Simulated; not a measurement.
# SrO: lattice vibrations and screening

The task, for SrO: tighten the relaxation for response calculations, compute its response and get the zone-centre modes.

Program: an electronic-structure code. Level of theory: DFT PBE, scalar-relativistic, plane waves, PAW. These are calculated values, not measurements.

4 further runs of the same task are left out: 1 that didn't finish, 3 set aside as unsound or not needed.

**The experiment to reproduce.**

From a printed reference work, data compilation, for a bulk crystal of SrO: infrared line 227 cm⁻¹; lattice constant a 5.1602 Å at 298.15 K.

How close the calculation comes is told below.

### 1 The structure to begin with

The structure is cubic, space group Fm-3m (No. 225). Conventional cell: a = 5.195 Å, b = 5.195 Å, c = 5.195 Å, α = 90.00°, β = 90.00°, γ = 90.00°. Sr (site symmetry m-3m) is surrounded by 6 O at 2.60 Å. Around O (site symmetry m-3m) lie 6 Sr at 2.60 Å.

Structure file:

```xyz
2
Lattice="0.0000 2.5974 2.5974 2.5974 0.0000 2.5974 2.5974 2.5974 0.0000" Properties=species:S:1:pos:R:3 pbc="T T T"
Sr    0.0000    0.0000    0.0000
O     2.5974    2.5974    2.5974
```

It is the result of an earlier relaxation at this level (volume 17.52 Å³/atom; gap on the mesh: 3.33 eV).

### 2 A stricter relaxation

Response functions are second derivatives at a minimum, so forces and stress are first brought close to zero on the mesh and occupations that the response runs use.

The input, input.yaml:

```yaml
crystal:
  lattice:
    - [0.0, 2.5973917574, 2.5973917574]
    - [2.5973917574, 0.0, 2.5973917574]
    - [2.5973917574, 2.5973917574, 0.0]
  atoms:
    - { symbol: Sr, position: [0.0, 0.0, 0.0] }
    - { symbol: O, position: [0.5, 0.5, 0.5] }
basis:
  ecutwfc: 420
kpoints:
  mp_grid: { grid: [8, 8, 8] }
hamiltonian:
  xc: pbe
scf:
  occupations: { method: fixed }
output:
  forces: true
  stress: true
  eigenvalues: true
relax:
  adjacent_minimum: "off"
  f_tol: 0.001
  max_steps: 60
  cell: { stress_tol: 0.01 }
```

The run is started by

```
$ dft run input.yaml --threads 1 --pin off --max-ram 1228MiB --backend cpu --events-out ev --progress --plain --runs-dir out
```

What it wrote:

```text
Warning: RAYON_NUM_THREADS=1 ignored (pool sized by the plan → 1); use --threads N
Engine: dft, aarch64-unknown-linux-gnu
Pseudopotentials: kind: paw
Pseudopotential: Sr, paw, valence charge 10, recommended cutoff 420 eV (normal), Sr.paw
Pseudopotential: O, paw, valence charge 6, recommended cutoff 420 eV (normal), O.paw
Functional definition: PBE
  parameter kappa = 0.804
  parameter beta = 0.06672455060314922
  exchange = pbe_x(kappa = kappa, mu = beta*pi^2/3)
  correlation = pbe_c(beta = beta)
Crystal: 2 atoms, lattice volume = 35.046 Å³
Basis set: ecut = 420 eV, 701 PW (Γ), exchange–correlation on 50×50×50 points (8 copies of the dense FFT grid, shifted against one another)
Bands: 12, of which v1, the nominal top of the filled ones, is band 8 counted from 1 (7 counted from 0)
Symmetry: 48 space group operations
Space group: Fm-3m (ITA 225), of the structure as read, at distance tolerance 3.3e-5 Å
k-points: 29 of 512
Non-local potential: Sr, projectors of the file, l = 0: 3, l = 1: 2, l = 2: 2
Non-local potential: O, projectors of the file, l = 0: 2, l = 1: 2, l = 2: 1
PAW form: soft (Blöchl's): semilocal exchange-correlation on the pseudo side does not see the compensation charge
PAW one-centre angular grid: Sr, 110 points (default); XC on 64 Gauss nodes
PAW one-centre angular grid: O, 110 points (default); XC on 64 Gauss nodes
Initial density: superposition of atomic densities (neutral atoms: chi_scale 0, normalization atom), corrected by the library's trained network
Initial wavefunctions: pseudopotential atomic-orbital guess
Functional: x = pbe(κ = 0.804, μ = 0.2195149727645171), c = pbe(β = 0.06672455060314922)
SCF iter   1: F=—  HF=-4114.628176 eV  |F-HF|=—  |Δ(HF+E_count)|=         —  Δρ=3.71e-4  dr2=6.33e-6  ethr=1.77e-3  ⟨swp⟩=5.7  Hψ=2216  notcnv=0  defer=50
preconditioner: auto → none  [insulator: Δε(μ)=3.317 eV  Ē_g=16.069 eV  n_scr=8 (ndim 8)  ℏωp=23.5 eV  f_vac=0.000  ε∞_Penn≈3.1]
SCF iter   2: F=—  HF=-4114.628649 eV  |F-HF|=—  |Δ(HF+E_count)|=   4.73e-4  Δρ=4.83e-4  dr2=7.85e-5  ethr=3.96e-8  ⟨swp⟩=4.2  Hψ=1207  notcnv=0  defer=56
SCF iter   3: F=—  HF=-4114.628680 eV  |F-HF|=—  |Δ(HF+E_count)|=   3.15e-5  Δρ=3.41e-4  dr2=2.81e-5  ethr=3.96e-8  ⟨swp⟩=3.0  Hψ=638  notcnv=0  defer=56
SCF iter   4: F=—  HF=-4114.628698 eV  |F-HF|=—  |Δ(HF+E_count)|=   1.79e-5  Δρ=1.67e-4  dr2=7.68e-6  ethr=3.96e-8  ⟨swp⟩=2.0  Hψ=435  notcnv=0  defer=56
SCF iter   5: F=—  HF=-4114.628700 eV  |F-HF|=—  |Δ(HF+E_count)|=   1.58e-6  Δρ=2.39e-5  dr2=1.72e-7  ethr=3.96e-8  ⟨swp⟩=2.0  Hψ=435  notcnv=0  defer=56
SCF iter   6: F=-4114.628700 eV  HF=-4114.628700 eV  |F-HF|=2.96e-8  |Δ(HF+E_count)|=   2.74e-9  Δρ=1.02e-5  dr2=3.60e-8  ethr=6.25e-10  ⟨swp⟩=10.1  Hψ=2076  notcnv=0
SCF 1 converged in 6 iterations: F = -4114.628700 eV  dr2 = 3.60e-8
relax step   1: F+E_penalty+E_count = -4114.62869987 eV  Δ(F+E_penalty+E_count) = +0.000e0 eV  max|allowed force component| = 2.258e-29 eV/Å  Δτ_max = 0.0000 Å  P = +0.012 GPa  Ω = 35.046 Å³  (6 SCF iters, dr2 threshold 1.00e-7 eV, accepted)
Crystal: 2 atoms, lattice volume = 35.056 Å³
Initial density: handed on by an earlier stage of this run
Initial wavefunctions: those handed on with the density
iter 1 solved again at ethr=6.50e-10 eV; its pass at ethr=3.10e-3 eV (dr2=1.04e-7 eV) is discarded
SCF iter   1: F=—  HF=-4114.628681 eV  |F-HF|=—  |Δ(HF+E_count)|=         —  Δρ=1.70e-5  dr2=8.19e-8  ethr=6.50e-10  ⟨swp⟩=2.1  Hψ=2095  notcnv=0
preconditioner: auto → none  [insulator: Δε(μ)=3.326 eV  Ē_g=16.071 eV  n_scr=8 (ndim 8)  ℏωp=23.5 eV  f_vac=0.000  ε∞_Penn≈3.1]
SCF iter   2: F=—  HF=-4114.628679 eV  |F-HF|=—  |Δ(HF+E_count)|=   1.68e-6  Δρ=1.27e-5  dr2=5.31e-8  ethr=5.12e-10  ⟨swp⟩=2.0  Hψ=551  notcnv=0
SCF iter   3: F=—  HF=-4114.628679 eV  |F-HF|=—  |Δ(HF+E_count)|=   1.07e-8  Δρ=3.95e-6  dr2=3.89e-9  ethr=3.32e-10  ⟨swp⟩=2.0  Hψ=434  notcnv=0
SCF iter   4: F=-4114.628679 eV  HF=-4114.628679 eV  |F-HF|=1.69e-10  |Δ(HF+E_count)|=   3.17e-9  Δρ=6.11e-7  dr2=1.28e-10  ethr=2.11e-12  ⟨swp⟩=4.0  Hψ=1935  notcnv=0
SCF 2 converged in 4 iterations: F = -4114.628679 eV  dr2 = 1.28e-10
relax step   2: F+E_penalty+E_count = -4114.62867886 eV  Δ(F+E_penalty+E_count) = +2.101e-5 eV  max|allowed force component| = 9.861e-30 eV/Å  Δτ_max = 0.0000 Å  P = -0.013 GPa  Ω = 35.056 Å³  energy of the carried Pulay correction = -2.098e-5 eV  (4 SCF iters, dr2 threshold 3.37e-10 eV, rejected (line search))
Crystal: 2 atoms, lattice volume = 35.051 Å³
iter 1 solved again at ethr=5.35e-11 eV; its pass at ethr=3.10e-3 eV (dr2=8.56e-9 eV) is discarded
SCF iter   1: F=—  HF=-4114.628692 eV  |F-HF|=—  |Δ(HF+E_count)|=         —  Δρ=5.44e-6  dr2=6.08e-9  ethr=5.35e-11  ⟨swp⟩=3.2  Hψ=2246  notcnv=0
SCF iter   2: F=—  HF=-4114.628690 eV  |F-HF|=—  |Δ(HF+E_count)|=   1.68e-6  Δρ=2.52e-6  dr2=2.09e-9  ethr=3.80e-11  ⟨swp⟩=2.0  Hψ=580  notcnv=0
SCF iter   3: F=—  HF=-4114.628690 eV  |F-HF|=—  |Δ(HF+E_count)|=  7.69e-10  Δρ=2.43e-6  dr2=1.84e-9  ethr=1.31e-11  ⟨swp⟩=2.8  Hψ=556  notcnv=0
SCF iter   4: F=—  HF=-4114.628690 eV  |F-HF|=—  |Δ(HF+E_count)|=  9.09e-13  Δρ=3.94e-7  dr2=3.94e-11  ethr=1.15e-11  ⟨swp⟩=2.0  Hψ=435  notcnv=0
SCF iter   5: F=—  HF=-4114.628690 eV  |F-HF|=—  |Δ(HF+E_count)|=  4.00e-11  Δρ=1.26e-7  dr2=3.29e-12  ethr=2.46e-13 (applied; sched 1.00e-12)  ⟨swp⟩=2.0  Hψ=527  notcnv=0
SCF iter   6: F=-4114.628690 eV  HF=-4114.628690 eV  |F-HF|=1.82e-12  |Δ(HF+E_count)|=  2.73e-12  Δρ=6.24e-8  dr2=6.19e-13  ethr=1.00e-12  ⟨swp⟩=6.0  Hψ=1639  notcnv=0
SCF 3 converged in 6 iterations: F = -4114.628690 eV  dr2 = 6.19e-13
relax step   3: F+E_penalty+E_count = -4114.62869006 eV  Δ(F+E_penalty+E_count) = +9.805e-6 eV  max|allowed force component| = 9.220e-30 eV/Å  Δτ_max = 0.0000 Å  P = -0.000 GPa  Ω = 35.051 Å³  energy of the carried Pulay correction = -9.979e-6 eV  (6 SCF iters, accepted)
Initial wavefunctions: pseudopotential atomic-orbital guess (no wavefunctions were taken with the density)
iter 1 solved again at ethr=1.44e-6 eV; its pass at ethr=3.10e-3 eV (dr2=2.30e-4 eV) is discarded
SCF iter   1: F=—  HF=-4114.628689 eV  |F-HF|=—  |Δ(HF+E_count)|=         —  Δρ=1.88e-6  dr2=6.85e-10  ethr=1.44e-6  ⟨swp⟩=3.1  Hψ=3154  notcnv=0  defer=56
eigensolver tolerance schedule: the retry pair's looser diagonalisation over-reported the residual by 336044.36 of it (diagonalisation noise at an unbounded share of the residual, at the tolerance the schedule requests for it); recorded, not acted on — ethr = c·dr2/N_el stays at c = 1.0e-1
SCF iter   2: F=—  HF=-4114.628690 eV  |F-HF|=—  |Δ(HF+E_count)|=   1.06e-6  Δρ=1.65e-6  dr2=7.83e-10  ethr=4.28e-12  ⟨swp⟩=4.6  Hψ=1039  notcnv=0  defer=55
SCF iter   3: F=—  HF=-4114.628690 eV  |F-HF|=—  |Δ(HF+E_count)|=  1.56e-10  Δρ=8.00e-7  dr2=1.28e-10  ethr=4.28e-12  ⟨swp⟩=2.4  Hψ=463  notcnv=0  defer=55
SCF iter   4: F=—  HF=-4114.628690 eV  |F-HF|=—  |Δ(HF+E_count)|=  2.73e-12  Δρ=6.51e-7  dr2=9.01e-11  ethr=8.01e-13 (applied; sched 1.00e-12)  ⟨swp⟩=1.1  Hψ=363  notcnv=0  defer=55
SCF iter   5: F=—  HF=-4114.628690 eV  |F-HF|=—  |Δ(HF+E_count)|=  4.55e-12  Δρ=3.92e-7  dr2=2.94e-11  ethr=5.63e-13 (applied; sched 1.00e-12)  ⟨swp⟩=1.1  Hψ=364  notcnv=0  defer=55
SCF iter   6: F=—  HF=-4114.628690 eV  |F-HF|=—  |Δ(HF+E_count)|=  9.09e-13  Δρ=3.21e-7  dr2=2.02e-11  ethr=1.84e-13 (applied; sched 1.00e-12)  ⟨swp⟩=1.0  Hψ=348  notcnv=0  defer=55
SCF iter   7: F=—  HF=-4114.628690 eV  |F-HF|=—  |Δ(HF+E_count)|=  4.55e-12  Δρ=1.82e-7  dr2=6.18e-12  ethr=1.26e-13 (applied; sched 1.00e-12)  ⟨swp⟩=1.5  Hψ=427  notcnv=0  defer=55
SCF iter   8: F=—  HF=-4114.628690 eV  |F-HF|=—  |Δ(HF+E_count)|=  9.09e-13  Δρ=1.14e-7  dr2=2.54e-12  ethr=3.86e-14 (applied; sched 1.00e-12)  ⟨swp⟩=1.0  Hψ=348  notcnv=0  defer=55
SCF iter   9: F=-4114.628690 eV  HF=-4114.628690 eV  |F-HF|=9.09e-13  |Δ(HF+E_count)|=    0.00e0  Δρ=3.93e-8  dr2=2.91e-13  ethr=1.00e-12  ⟨swp⟩=7.8  Hψ=2392  notcnv=0
SCF 4 converged in 9 iterations: F = -4114.628690 eV  dr2 = 2.91e-13
relax step   4: F+E_penalty+E_count = -4114.62869006 eV  Δ(F+E_penalty+E_count) = -1.819e-12 eV  max|allowed force component| = 8.086e-30 eV/Å  Δτ_max = 0.0000 Å  P = +0.000 GPa  Ω = 35.051 Å³  stress off target by 1.49e-4 GPa  SCF on the basis re-selected at this cell (its energy is not comparable with the rows above)  (9 SCF iters)
basis re-selected at this cell: Δ(F+E_penalty+E_count) = -1.819e-12 eV, ΔP = +0.000 GPa vs the last step (what re-selecting the basis moved, of the pressure what is left beyond the Pulay correction that the steps carried, after the strain that the cell walked since its last selection, with what the two solves' SCF thresholds leave and, on support functions, any second-order correction that the steps lacked; it is no measure of the basis error at this ecutwfc). This SCF's stress stands 1.49e-4 GPa from its target on what of the cell is left free (relax.cell.stress_tol is 1.00e-2 GPa) and its largest allowed force component is 8.09e-30 eV/Å (relax.f_tol is 1.00e-3 eV/Å): within both
SCF converged after 9 iterations
Free energy (F): -4114.628690 eV
Harris-Foulkes:  -4114.628690 eV  (|F-HF|=9.09e-13)
Internal energy: -4114.628690 eV  (E = F + TS)
E sigma→0 (E₀):  -4114.628690 eV
Fermi energy:    7.604979 eV
--- Per-component energies (eV) ---
  E_band       = -63.937661
  E_kinetic    = 422.136662
  E_local      = -878.549735  (includes V_loc(G=0)·N_el)
  E_nonlocal   = 250.052935
  E_hartree    = 238.529720
  E_xc         = -249.122793
  E_vxc        = -258.823790  (∫ρ·V_xc dr)
  E_paw        = -2852.271385  (= ΣΔE_a)
  E_vpaw       = -75.815534  (= ΣTr[D̂ρ^β])
  E_aug_tail   = 0.002366  (compensation charges beyond the density's cutoff)
  E_ewald      = -1045.406461
  E_smearing   = -0.000000  (= −TS)
  E_closure    = 0.000000  (closes the sum)
  Σ components = -4114.628690   (vs F -4114.628690, Δ=0.00e0)
--- Forces (eV/Å), atoms counted from 1 ---
  atom   1  Sr    -0.00000000     0.00000000    -0.00000000
  atom   2  O      0.00000000    -0.00000000     0.00000000
  max |Σ_I F_I| component: 1.54e-29 eV/Å
--- Stress (GPa, compression-positive) ---
        0.000149      -0.000000      -0.000000
       -0.000000       0.000149      -0.000000
       -0.000000      -0.000000       0.000149
  P = ⅓ Tr σ = 0.0001 GPa (0.001 kbar)
--- Band table (eV; the first three rows and the last of 29) ---
  k-point 0: bands = ["-24.8131", "-7.4200", "-6.4825", "-6.4825", "-6.4825", "7.6050", "7.6050", "7.6050", "11.3948", "13.7943", "13.7943", "13.7943"]
  k-point 1: bands = ["-24.7957", "-7.7806", "-6.4939", "-6.4939", "-6.1663", "7.1659", "7.4241", "7.4241", "12.0805", "13.6355", "14.0861", "14.0861"]
  k-point 2: bands = ["-24.7533", "-8.3267", "-6.5210", "-6.5210", "-5.7279", "6.3726", "7.0308", "7.0308", "13.4775", "13.6593", "14.8791", "14.8791"]
  k-point 28: bands = ["-24.6557", "-8.0685", "-7.0930", "-7.0930", "-5.9107", "6.5410", "7.1613", "7.1613", "13.5637", "13.5637", "16.0411", "18.5200"]
--- Relaxed structure (3 steps of the walk, 2 accepted, 1 SCFs on fresh bases) ---
  F+E_penalty+E_count = -4114.62869006 eV   max|allowed force component| = 8.086e-30 eV/Å   (the final SCF, on the basis selected at the relaxed cell)
  cell:  # Å, volume = 35.0508 Å³
    - [7.133520846053826e-34, 2.597502812672051, 2.597502812672051]
    - [2.597502812672051, -1.2738430082238973e-34, 2.597502812672051]
    - [2.597502812672051, 2.597502812672051, 1.783380211513457e-34]
  atoms:
    - { symbol: Sr, position: [2.8801547621458733e-47, -3.16114547064791e-47, -3.5826315334009647e-47] }
    - { symbol: O, position: [0.5, 0.5, 0.5] }
```


Relaxation path:

| step | energy from step 1 (eV/cell) | largest force component (eV/Å) | pressure (GPa) | volume (Å³) |
| --- | --- | --- | --- | --- |
| 1 | 0.0000 | 0.0000 | 0.01 | 35.05 |
| 2 | 0.0000 | 0.0000 | -0.01 | 35.06 |
| 3 | 0.0000 | 0.0000 | 0.00 | 35.05 |
| 4 | 0.0000 | 0.0000 | 0.00 | 35.05 |

Step 1 is the start. Step 4 repeats the geometry before it on a plane-wave basis chosen anew for that cell, so its energy need not be comparable with the rows above. Step 2 was tried and not accepted.

Lengths and angles in the start's conventional setting:

|  | before | after | change |
| --- | --- | --- | --- |
| a (Å) | 5.195 | 5.195 | 0.0 % |
| b (Å) | 5.195 | 5.195 | 0.0 % |
| c (Å) | 5.195 | 5.195 | 0.0 % |
| volume (Å³/atom) | 17.52 | 17.53 | 0.0 % |
| shortest distance (Å) | 2.597 | 2.598 | 0.0 % |
| space group (0.01 Å) | Fm-3m | Fm-3m | same |

Forces and stress were held to the start's 48 operations: a distortion of lower symmetry was not tested.

(Part 1 of 2 ends here.)

Wall times, where recorded: PBE cell relaxation (2 runs, 2 atoms), 3.9 to 6.2 s each; PBE phonon run, 28 s. They ran on one thread of Arm Neoverse V2. This isn't a like-for-like benchmark. The hosts were shared, and the program was a development build.
